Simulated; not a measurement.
# Cu3AsSe4: the cell at several levels of theory, part 2 of 4

Plane waves. The steps go on from the part before.

## Step 3: Relaxation with r2SCAN

The cell of step 2 is the starting point.

Contents of input.yaml:

```yaml
crystal:
  lattice:
    - [-2.8205223074, 2.8205223074, 5.579421178]
    - [2.8205223074, -2.8205223074, 5.579421178]
    - [2.8205223074, 2.8205223074, -5.579421178]
  atoms:
    - { symbol: Cu, position: [0.25, 0.75, 0.5] }
    - { symbol: Cu, position: [0.75, 0.25, 0.5] }
    - { symbol: Cu, position: [0.5, 0.5, 0.0] }
    - { symbol: As, position: [0.0, 0.0, 0.0] }
    - { symbol: Se, position: [0.8730986438, 0.3866737375, 0.0] }
    - { symbol: Se, position: [0.1269013562, 0.1269013562, 0.5135750937] }
    - { symbol: Se, position: [0.3866737375, 0.8730986438, 0.0] }
    - { symbol: Se, position: [0.6133262625, 0.6133262625, 0.4864249063] }
kpoints:
  mp_grid: { grid: [6, 6, 6] }
hamiltonian:
  xc: r2scan
scf:
  occupations: { method: fermi_dirac, width: 0.02 }
relax:
  f_tol: 0.005
  cell: {}
```

Started as:

```bash
dft run input.yaml --threads 8 --pin off --max-ram 20275MiB --backend cpu --events-out ev --progress --plain --runs-dir out
```

Output:

```text
Warning: RAYON_NUM_THREADS=8 ignored (pool sized by the plan → 8); use --threads N
Engine: dft, x86_64-unknown-linux-gnu
Pseudopotentials: kind: paw
Pseudopotential: Cu, paw, valence charge 19, recommended cutoff 500 eV (meta_gga), Cu.paw
Pseudopotential: As, paw, valence charge 15, recommended cutoff 500 eV (meta_gga), As.paw
Pseudopotential: Se, paw, valence charge 16, recommended cutoff 500 eV (meta_gga), Se.paw
Functional definition: r2SCAN
  parameter k0 = 0.174
  parameter k1 = 0.065
  parameter a1 = 4.9479
  exchange = r2scan_x(k0 = k0, k1 = k1, a1 = a1)
  correlation = r2scan_c
Crystal: 8 atoms, lattice volume = 177.545 Å³
Basis set: ecut = 500 eV, 4549 PW (Γ), exchange–correlation on 216×216×216 points (64 copies of the dense FFT grid, shifted against one another)
Bands: 82, of which v1, the nominal top of the filled ones, is band 68 counted from 1 (67 counted from 0)
Symmetry: 8 space group operations
Space group: I-42m (ITA 121), of the structure as read, at distance tolerance 5.6e-5 Å
k-points: 30 of 216 (time reversal used)
Non-local potential: Cu, projectors of the file, l = 0: 3, l = 1: 2, l = 2: 3, l = 3: 1
Non-local potential: As, projectors of the file, l = 0: 2, l = 1: 2, l = 2: 3, l = 3: 1
Non-local potential: Se, projectors of the file, l = 0: 2, l = 1: 2, l = 2: 3, l = 3: 1
PAW form: soft (Blöchl's): semilocal exchange-correlation on the pseudo side does not see the compensation charge
PAW frozen core: Cu, regenerated for the run's functional (the file was generated under x = pbe(κ = 0.804, μ = 0.2195149727645171), c = pbe(β = 0.06672455060314922))
PAW frozen core: As, regenerated for the run's functional (the file was generated under x = pbe(κ = 0.804, μ = 0.2195149727645171), c = pbe(β = 0.06672455060314922))
PAW frozen core: Se, regenerated for the run's functional (the file was generated under x = pbe(κ = 0.804, μ = 0.2195149727645171), c = pbe(β = 0.06672455060314922))
PAW one-centre angular grid: Cu, 590 points (default); XC on 160 Gauss nodes
PAW one-centre angular grid: As, 590 points (default); XC on 160 Gauss nodes
PAW one-centre angular grid: Se, 590 points (default); XC on 160 Gauss nodes
Initial density: superposition of atomic densities (neutral atoms: chi_scale 0, normalization atom), corrected by the library's trained network
Initial wavefunctions: pseudopotential atomic-orbital guess
Functional: x = r2scan, c = r2scan; τ floored in thin density (d = 2e-4 eV/Å³)
SCF iter   1: F=—  HF=-46672.359756 eV  |F-HF|=—  |Δ(HF+E_count)|=         —  Δρ=2.40e-2  dr2=6.70e-1  dr2_τ=1.19e-2  ethr=1.77e-3  ⟨swp⟩=6.0  Hψ=8965  notcnv=0  defer=1
preconditioner: auto → LDOS  [insulator: Δε(μ)=0.081 eV  Ē_g=9.792 eV  σ=0.020 eV  W_gap=0.65  n_scr=60 (ndim 8)  ℏωp=21.9 eV  f_vac=0.143  D(μ)=3.06/eV (n_scr^D=14)  ε∞_Penn≈6.0  β→1.0]
SCF iter   2: F=—  HF=-46672.396678 eV  |F-HF|=—  |Δ(HF+E_count)|=   3.69e-2  Δρ=2.00e-2  dr2=3.79e-1  dr2_τ=2.63e-3  ethr=4.93e-4  ⟨swp⟩=2.1  Hψ=5114  notcnv=0  defer=199
SCF iter   3: F=—  HF=-46672.293130 eV  |F-HF|=—  |Δ(HF+E_count)|=   1.04e-1  Δρ=5.61e-3  dr2=4.80e-2  dr2_τ=2.79e-4  ethr=2.78e-4  ⟨swp⟩=2.0  Hψ=4432  notcnv=0  defer=199
SCF iter   4: F=—  HF=-46672.288214 eV  |F-HF|=—  |Δ(HF+E_count)|=   4.92e-3  Δρ=2.20e-3  dr2=6.83e-3  dr2_τ=8.01e-5  ethr=3.53e-5  ⟨swp⟩=2.0  Hψ=2944  notcnv=0  defer=109
automatic band count: iteration 4 solves 79 bands in place of 82: the levels show a gap, and the empty bands left out lie too high to hold charge; the band table lists the bands solved (type scf.n_extra_bands for more)
SCF iter   5: F=—  HF=-46672.287158 eV  |F-HF|=—  |Δ(HF+E_count)|=   1.06e-3  Δρ=6.31e-4  dr2=6.33e-4  dr2_τ=6.03e-6  ethr=5.02e-6  ⟨swp⟩=2.0  Hψ=2738  notcnv=0  defer=109
SCF iter   6: F=—  HF=-46672.287082 eV  |F-HF|=—  |Δ(HF+E_count)|=   7.55e-5  Δρ=1.26e-4  dr2=2.82e-5  dr2_τ=4.19e-7  ethr=4.65e-7  ⟨swp⟩=2.0  Hψ=2887  notcnv=0  defer=109
SCF iter   7: F=—  HF=-46672.287053 eV  |F-HF|=—  |Δ(HF+E_count)|=   2.93e-5  Δρ=1.00e-4  dr2=1.36e-5  dr2_τ=6.99e-8  ethr=2.07e-8  ⟨swp⟩=2.0  Hψ=3070  notcnv=0  defer=109
SCF iter   8: F=—  HF=-46672.287052 eV  |F-HF|=—  |Δ(HF+E_count)|=   1.45e-6  Δρ=3.76e-5  dr2=2.65e-6  dr2_τ=2.47e-8  ethr=1.00e-8  ⟨swp⟩=2.0  Hψ=2569  notcnv=0  defer=109
SCF iter   9: F=—  HF=-46672.287052 eV  |F-HF|=—  |Δ(HF+E_count)|=   6.12e-8  Δρ=2.89e-5  dr2=1.09e-6  dr2_τ=6.13e-9  ethr=1.95e-9  ⟨swp⟩=1.2  Hψ=2279  notcnv=0  defer=109
SCF iter  10: F=-46672.287051 eV  HF=-46672.287051 eV  |F-HF|=3.47e-8  |Δ(HF+E_count)|=   1.38e-7  Δρ=5.48e-6  dr2=4.11e-8  dr2_τ=3.63e-10  ethr=7.35e-11  ⟨swp⟩=3.0  Hψ=8795  notcnv=0
SCF 1 converged in 10 iterations: F = -46672.287051 eV  dr2 = 4.11e-8
relax step   1: F+E_penalty+E_count = -46672.28705135 eV  Δ(F+E_penalty+E_count) = +0.000e0 eV  max|allowed force component| = 9.078e-2 eV/Å  Δτ_max = 0.0000 Å  P = -2.280 GPa  Ω = 177.545 Å³  (10 SCF iters, dr2 threshold 1.00e-7 eV, accepted)
Crystal: 8 atoms, lattice volume = 172.586 Å³
Basis set: ecut = 500 eV, 4365 PW (Γ), exchange–correlation on 216×216×216 points (64 copies of the dense FFT grid, shifted against one another)
Initial density: handed on by an earlier stage of this run
Initial wavefunctions: those handed on with the density
iter 1 solved again at ethr=1.22e-5 eV; its pass at ethr=3.10e-3 eV (dr2=1.65e-2 eV) is discarded
SCF iter   1: F=—  HF=-46672.291263 eV  |F-HF|=—  |Δ(HF+E_count)|=         —  Δρ=2.15e-3  dr2=1.65e-2  dr2_τ=3.31e-2  ethr=1.22e-5  ⟨swp⟩=2.2  Hψ=9801  notcnv=0
automatic band count: iteration 1 solves 79 bands in place of 82: the levels show a gap, and the empty bands left out lie too high to hold charge; the band table lists the bands solved (type scf.n_extra_bands for more)
preconditioner: auto → LDOS  [insulator: Δε(μ)=0.092 eV  Ē_g=9.023 eV  σ=0.020 eV  W_gap=0.69  n_scr=60 (ndim 8)  ℏωp=22.3 eV  f_vac=0.135  D(μ)=2.98/eV (n_scr^D=14)  ε∞_Penn≈7.1  β→1.0]
SCF iter   2: F=—  HF=-46672.343654 eV  |F-HF|=—  |Δ(HF+E_count)|=   5.24e-2  Δρ=2.79e-3  dr2=9.10e-3  dr2_τ=8.49e-5  ethr=1.21e-5  ⟨swp⟩=3.2  Hψ=5039  notcnv=0
SCF iter   3: F=—  HF=-46672.341291 eV  |F-HF|=—  |Δ(HF+E_count)|=   2.36e-3  Δρ=8.30e-4  dr2=7.80e-4  dr2_τ=1.84e-5  ethr=6.69e-6  ⟨swp⟩=2.0  Hψ=4650  notcnv=0
SCF iter   4: F=—  HF=-46672.341174 eV  |F-HF|=—  |Δ(HF+E_count)|=   1.17e-4  Δρ=5.60e-4  dr2=3.23e-4  dr2_τ=1.36e-6  ethr=5.74e-7  ⟨swp⟩=2.0  Hψ=4467  notcnv=0
SCF iter   5: F=—  HF=-46672.341172 eV  |F-HF|=—  |Δ(HF+E_count)|=   2.32e-6  Δρ=2.41e-4  dr2=9.72e-5  dr2_τ=1.41e-6  ethr=2.37e-7  ⟨swp⟩=2.3  Hψ=3431  notcnv=0
SCF iter   6: F=—  HF=-46672.341156 eV  |F-HF|=—  |Δ(HF+E_count)|=   1.63e-5  Δρ=9.66e-5  dr2=2.22e-5  dr2_τ=1.71e-7  ethr=7.15e-8  ⟨swp⟩=2.0  Hψ=3052  notcnv=0
SCF iter   7: F=—  HF=-46672.341153 eV  |F-HF|=—  |Δ(HF+E_count)|=   2.90e-6  Δρ=3.85e-5  dr2=2.66e-6  dr2_τ=2.01e-8  ethr=1.63e-8  ⟨swp⟩=2.0  Hψ=2734  notcnv=0
SCF iter   8: F=-46672.341152 eV  HF=-46672.341152 eV  |F-HF|=2.51e-7  |Δ(HF+E_count)|=   3.58e-7  Δρ=1.49e-5  dr2=2.45e-7  dr2_τ=3.97e-9  ethr=5.88e-10  ⟨swp⟩=4.0  Hψ=8610  notcnv=0
SCF 2 converged in 8 iterations: F = -46672.341152 eV  dr2 = 2.45e-7
relax step   2: F+E_penalty+E_count = -46672.34115219 eV  Δ(F+E_penalty+E_count) = -5.410e-2 eV  max|allowed force component| = 5.146e-2 eV/Å  Δτ_max = 0.0187 Å  P = -0.564 GPa  Ω = 172.586 Å³  energy of the carried Pulay correction = +1.008e-3 eV  (8 SCF iters, dr2 threshold 8.00e-7 eV, accepted)
Crystal: 8 atoms, lattice volume = 170.885 Å³
Basis set: ecut = 500 eV, 4333 PW (Γ), exchange–correlation on 216×216×216 points (64 copies of the dense FFT grid, shifted against one another)
iter 1 solved again at ethr=2.93e-6 eV; its pass at ethr=3.10e-3 eV (dr2=3.98e-3 eV) is discarded
SCF iter   1: F=—  HF=-46672.339073 eV  |F-HF|=—  |Δ(HF+E_count)|=         —  Δρ=1.34e-3  dr2=4.08e-3  dr2_τ=5.05e-3  ethr=2.93e-6  ⟨swp⟩=2.4  Hψ=9671  notcnv=0
automatic band count: iteration 1 solves 79 bands in place of 82: the levels show a gap, and the empty bands left out lie too high to hold charge; the band table lists the bands solved (type scf.n_extra_bands for more)
preconditioner: auto → LDOS  [metal: Δε(μ)=0.039 eV  Ē_g=9.069 eV  σ=0.020 eV  W_gap=0.41  n_scr=60 (ndim 8)  ℏωp=22.4 eV  f_vac=0.134  D(μ)=2.37/eV (n_scr^D=10)  β→1.0]
SCF iter   2: F=—  HF=-46672.346103 eV  |F-HF|=—  |Δ(HF+E_count)|=   7.03e-3  Δρ=7.11e-4  dr2=1.02e-3  dr2_τ=1.53e-5  ethr=2.93e-6  ⟨swp⟩=4.0  Hψ=5313  notcnv=0  defer=206
automatic band count: iteration 2 solves 82 bands in place of 79: the levels no longer show a gap clear of their residuals, so the SCF keeps every band
SCF iter   3: F=—  HF=-46672.345867 eV  |F-HF|=—  |Δ(HF+E_count)|=   2.35e-4  Δρ=4.20e-4  dr2=2.15e-4  dr2_τ=3.23e-6  ethr=7.50e-7  ⟨swp⟩=2.0  Hψ=5086  notcnv=0  defer=206
SCF iter   4: F=—  HF=-46672.345816 eV  |F-HF|=—  |Δ(HF+E_count)|=   5.11e-5  Δρ=2.05e-4  dr2=5.19e-5  dr2_τ=3.29e-7  ethr=1.58e-7  ⟨swp⟩=2.0  Hψ=4214  notcnv=0  defer=206
SCF iter   5: F=—  HF=-46672.345812 eV  |F-HF|=—  |Δ(HF+E_count)|=   4.35e-6  Δρ=4.40e-5  dr2=4.57e-6  dr2_τ=1.43e-7  ethr=3.81e-8  ⟨swp⟩=2.0  Hψ=2885  notcnv=0  defer=206
SCF iter   6: F=—  HF=-46672.345811 eV  |F-HF|=—  |Δ(HF+E_count)|=   7.79e-7  Δρ=3.16e-5  dr2=1.88e-6  dr2_τ=1.22e-8  ethr=3.36e-9  ⟨swp⟩=2.0  Hψ=3312  notcnv=0  defer=206
SCF iter   7: F=-46672.345811 eV  HF=-46672.345811 eV  |F-HF|=8.57e-8  |Δ(HF+E_count)|=   2.60e-7  Δρ=8.16e-6  dr2=8.96e-8  dr2_τ=1.24e-9  ethr=5.88e-10  ⟨swp⟩=4.0  Hψ=7320  notcnv=0
SCF 3 converged in 7 iterations: F = -46672.345811 eV  dr2 = 8.96e-8
relax step   3: F+E_penalty+E_count = -46672.34581058 eV  Δ(F+E_penalty+E_count) = -4.658e-3 eV  max|allowed force component| = 3.633e-3 eV/Å  Δτ_max = 0.0113 Å  P = +0.104 GPa  Ω = 170.885 Å³  energy of the carried Pulay correction = +1.360e-3 eV  (7 SCF iters, dr2 threshold 8.00e-7 eV, accepted)
Crystal: 8 atoms, lattice volume = 171.104 Å³
iter 1 solved again at ethr=2.47e-8 eV; its pass at ethr=3.10e-3 eV (dr2=3.36e-5 eV) is discarded
SCF iter   1: F=—  HF=-46672.345745 eV  |F-HF|=—  |Δ(HF+E_count)|=         —  Δρ=1.62e-4  dr2=2.64e-5  dr2_τ=7.92e-5  ethr=2.47e-8  ⟨swp⟩=3.4  Hψ=9492  notcnv=0
preconditioner: auto → LDOS  [metal: Δε(μ)=0.035 eV  Ē_g=9.826 eV  σ=0.020 eV  W_gap=0.36  n_scr=60 (ndim 8)  ℏωp=22.4 eV  f_vac=0.136  D(μ)=2.49/eV (n_scr^D=14)  β→1.0]
SCF iter   2: F=—  HF=-46672.345880 eV  |F-HF|=—  |Δ(HF+E_count)|=   1.35e-4  Δρ=2.06e-4  dr2=3.96e-5  dr2_τ=2.22e-7  ethr=1.94e-8  ⟨swp⟩=2.0  Hψ=4509  notcnv=0
SCF iter   3: F=—  HF=-46672.345869 eV  |F-HF|=—  |Δ(HF+E_count)|=   1.14e-5  Δρ=4.16e-5  dr2=3.48e-6  dr2_τ=3.77e-8  ethr=1.94e-8  ⟨swp⟩=2.0  Hψ=4500  notcnv=0
SCF iter   4: F=—  HF=-46672.345869 eV  |F-HF|=—  |Δ(HF+E_count)|=   3.77e-7  Δρ=1.50e-5  dr2=5.02e-7  dr2_τ=6.92e-9  ethr=2.56e-9  ⟨swp⟩=1.3  Hψ=2481  notcnv=0
SCF iter   5: F=—  HF=-46672.345869 eV  |F-HF|=—  |Δ(HF+E_count)|=   7.18e-9  Δρ=6.22e-6  dr2=5.44e-8  dr2_τ=7.91e-10  ethr=3.69e-10  ⟨swp⟩=2.0  Hψ=3336  notcnv=0
SCF iter   6: F=-46672.345869 eV  HF=-46672.345869 eV  |F-HF|=1.82e-8  |Δ(HF+E_count)|=   8.42e-9  Δρ=3.50e-6  dr2=1.63e-8  dr2_τ=1.40e-10  ethr=3.30e-11  ⟨swp⟩=4.0  Hψ=7449  notcnv=0
SCF 4 converged in 6 iterations: F = -46672.345869 eV  dr2 = 1.63e-8
relax step   4: F+E_penalty+E_count = -46672.34586855 eV  Δ(F+E_penalty+E_count) = -5.797e-5 eV  max|allowed force component| = 2.073e-3 eV/Å  Δτ_max = 0.0003 Å  P = +0.015 GPa  Ω = 171.104 Å³  energy of the carried Pulay correction = +1.315e-3 eV  (6 SCF iters, dr2 threshold 4.48e-8 eV, accepted)
Basis set: ecut = 500 eV, 4333 PW (Γ), exchange–correlation on 200×200×200 points (64 copies of the dense FFT grid, shifted against one another)
Initial wavefunctions: pseudopotential atomic-orbital guess (no wavefunctions were taken with the density)
iter 1 solved again at ethr=1.05e-7 eV; its pass at ethr=3.10e-3 eV (dr2=1.43e-4 eV) is discarded
SCF iter   1: F=—  HF=-46672.344735 eV  |F-HF|=—  |Δ(HF+E_count)|=         —  Δρ=4.31e-5  dr2=1.01e-6  dr2_τ=1.26e-6  ethr=1.05e-7  ⟨swp⟩=3.0  Hψ=14775  notcnv=0
preconditioner: auto → LDOS  [metal: Δε(μ)=0.034 eV  Ē_g=9.826 eV  σ=0.020 eV  W_gap=0.36  n_scr=60 (ndim 8)  ℏωp=22.4 eV  f_vac=0.135  D(μ)=2.50/eV (n_scr^D=14)  β→1.0]
SCF iter   2: F=—  HF=-46672.344725 eV  |F-HF|=—  |Δ(HF+E_count)|=   9.73e-6  Δρ=1.41e-4  dr2=2.51e-5  dr2_τ=1.01e-7  ethr=7.41e-10  ⟨swp⟩=2.1  Hψ=4519  notcnv=0
SCF iter   3: F=—  HF=-46672.344721 eV  |F-HF|=—  |Δ(HF+E_count)|=   4.19e-6  Δρ=1.70e-5  dr2=5.17e-7  dr2_τ=1.27e-8  ethr=7.41e-10  ⟨swp⟩=2.1  Hψ=4511  notcnv=0
SCF iter   4: F=—  HF=-46672.344721 eV  |F-HF|=—  |Δ(HF+E_count)|=   6.08e-8  Δρ=3.27e-5  dr2=1.07e-6  dr2_τ=8.49e-9  ethr=3.80e-10  ⟨swp⟩=2.0  Hψ=4509  notcnv=0
SCF iter   5: F=—  HF=-46672.344721 eV  |F-HF|=—  |Δ(HF+E_count)|=   2.58e-7  Δρ=2.06e-6  dr2=8.26e-9  dr2_τ=2.22e-10  ethr=3.80e-10  ⟨swp⟩=2.0  Hψ=4440  notcnv=0
SCF iter   6: F=—  HF=-46672.344721 eV  |F-HF|=—  |Δ(HF+E_count)|=   1.44e-9  Δρ=1.30e-6  dr2=1.94e-9  dr2_τ=2.06e-11  ethr=6.08e-12  ⟨swp⟩=2.0  Hψ=4425  notcnv=0
SCF iter   7: F=-46672.344721 eV  HF=-46672.344721 eV  |F-HF|=0.00e0  |Δ(HF+E_count)|=  1.82e-10  Δρ=2.38e-7  dr2=7.67e-11  dr2_τ=3.22e-12  ethr=1.00e-12  ⟨swp⟩=3.0  Hψ=10461  notcnv=0
SCF 5 converged in 7 iterations: F = -46672.344721 eV  dr2 = 7.67e-11
relax step   5: F+E_penalty+E_count = -46672.34472104 eV  Δ(F+E_penalty+E_count) = +1.148e-3 eV  max|allowed force component| = 2.056e-3 eV/Å  Δτ_max = 0.0000 Å  P = +0.007 GPa  Ω = 171.104 Å³  stress off target by 1.69e-2 GPa  SCF on the basis re-selected at this cell (its energy is not comparable with the rows above)  (7 SCF iters)
basis re-selected at this cell: Δ(F+E_penalty+E_count) = +1.148e-3 eV, ΔP = -0.008 GPa vs the last step (what re-selecting the basis moved, of the pressure what is left beyond the Pulay correction that the steps carried, after the strain that the cell walked since its last selection, with what the two solves' SCF thresholds leave and, on support functions, any second-order correction that the steps lacked; it is no measure of the basis error at this ecutwfc). The dense FFT grid was sized anew with the basis: this SCF ran on 50×50×50 points, the steps before it on 54×54×54, so part of this shift can come from that change (see relax.cell in the input reference). This SCF's stress stands 1.69e-2 GPa from its target on what of the cell is left free (relax.cell.stress_tol is 5.00e-2 GPa) and its largest allowed force component is 2.06e-3 eV/Å (relax.f_tol is 5.00e-3 eV/Å): within both
SCF converged after 7 iterations
Free energy (F): -46672.344721 eV
Harris-Foulkes:  -46672.344721 eV  (|F-HF|=0.00e0)
Internal energy: -46672.341533 eV  (E = F + TS)
E sigma→0 (E₀):  -46672.343127 eV
Entropy (-TS):   -0.003188 eV (-0.398 meV/atom)
Fermi energy:    9.137118 eV
--- Per-component energies (eV) ---
  E_band       = -3386.130709
  E_kinetic    = 1473.463666
  E_local      = -27824.183687  (includes V_loc(G=0)·N_el)
  E_nonlocal   = -1840.722223
  E_hartree    = 13044.890649
  E_xc         = -713.888689
  E_vxc        = -874.579969  (∫ρ·V_xc dr)
  E_paw        = -14601.729523  (= ΣΔE_a)
  E_vpaw       = -461.509928  (= ΣTr[D̂ρ^β])
  E_aug_tail   = -0.000391  (compensation charges beyond the density's cutoff)
  E_vtau       = 51.620871  (kinetic-family band-sum trace: ∫τ·v_τ [+ j·A + Jᵃ·Aᵃ] dr)
  E_ewald      = -16200.751523
  E_core_change = -9.419813  (= ΣΔE_core)
  E_smearing   = -0.003188  (= −TS)
  E_closure    = -0.000000  (closes the sum)
  Σ components = -46672.344721   (vs F -46672.344721, Δ=0.00e0)
--- Forces (eV/Å), atoms counted from 1 ---
  atom   1  Cu    -0.00000000     0.00000000    -0.00000000
  atom   2  Cu    -0.00000000    -0.00000000     0.00000000
  atom   3  Cu    -0.00000000     0.00000000     0.00000000
  atom   4  As    -0.00000000     0.00000000    -0.00000000
  atom   5  Se    -0.00205553     0.00205553    -0.00181687
  atom   6  Se    -0.00205553    -0.00205553     0.00181687
  atom   7  Se     0.00205553    -0.00205553    -0.00181687
  atom   8  Se     0.00205553     0.00205553     0.00181687
  max |Σ_I F_I| component: 1.39e-17 eV/Å
--- Stress (GPa, compression-positive) ---
        0.001433       0.000000       0.000000
        0.000000       0.001433      -0.000000
        0.000000       0.000000       0.016879
  P = ⅓ Tr σ = 0.0066 GPa (0.066 kbar)
--- Relaxed structure (4 steps of the walk, 4 accepted, 1 SCFs on fresh bases) ---
  F+E_penalty+E_count = -46672.34472104 eV   max|allowed force component| = 2.056e-3 eV/Å   (the final SCF, on the basis selected at the relaxed cell)
  cell:  # Å, volume = 171.1041 Å³
    - [-2.7822375293711668, 2.7822375293711668, 5.526014357439514]
    - [2.7822375293711668, -2.7822375293711668, 5.526014357439514]
    - [2.7822375293711668, 2.7822375293711668, -5.526014357439514]
  atoms:
    - { symbol: Cu, position: [0.25000000000000006, 0.75, 0.5] }
    - { symbol: Cu, position: [0.75, 0.25000000000000006, 0.5] }
    - { symbol: Cu, position: [0.5, 0.5, -6.006213423885319e-22] }
    - { symbol: As, position: [-2.5808340406533432e-21, -3.1814553830429024e-21, -6.006213423895253e-22] }
    - { symbol: Se, position: [0.8754615760818952, 0.38223523016240846, 0.0] }
    - { symbol: Se, position: [0.12453842391810482, 0.12453842391810482, 0.5067736540805133] }
    - { symbol: Se, position: [0.38223523016240846, 0.8754615760818952, 0.0] }
    - { symbol: Se, position: [0.6177647698375914, 0.6177647698375914, 0.49322634591948666] }
```

It took 1.9 min on 8 threads of Intel Xeon at 2.50GHz (Skylake/Cascade Lake), shared host; peak memory 1.8 GiB.

The steps:

| step | energy change (meV/atom) | largest force (eV/Å) | pressure (GPa) | volume (Å³/atom) |
| --- | --- | --- | --- | --- |
| 1 | 0.0 | 0.0908 | -2.28 | 22.193 |
| 2 | -6.8 | 0.0515 | -0.56 | 21.573 |
| 3 | -7.3 | 0.0036 | 0.10 | 21.361 |
| 4 | -7.4 | 0.0021 | 0.01 | 21.388 |
| 5 | -7.2 | 0.0021 | 0.01 | 21.388 |

Step 5 solves the same cell on a plane-wave basis chosen anew, so the energy can jump there without a move.

The table lists every geometry solved, with passes on a fresh basis, whose energies don't compare exactly with the rows above.

|  | before | after | change |
| --- | --- | --- | --- |
| a (Å) | 5.641 | 5.564 | -1.36 % |
| c (Å) | 11.159 | 11.052 | -0.96 % |
| volume (Å³/atom) | 22.193 | 21.388 | -3.63 % |
| shortest distance (Å) | 2.404 | 2.380 | -0.98 % |
| space group | I-42m | I-42m | same |

(Continued in part 3 of 4.)
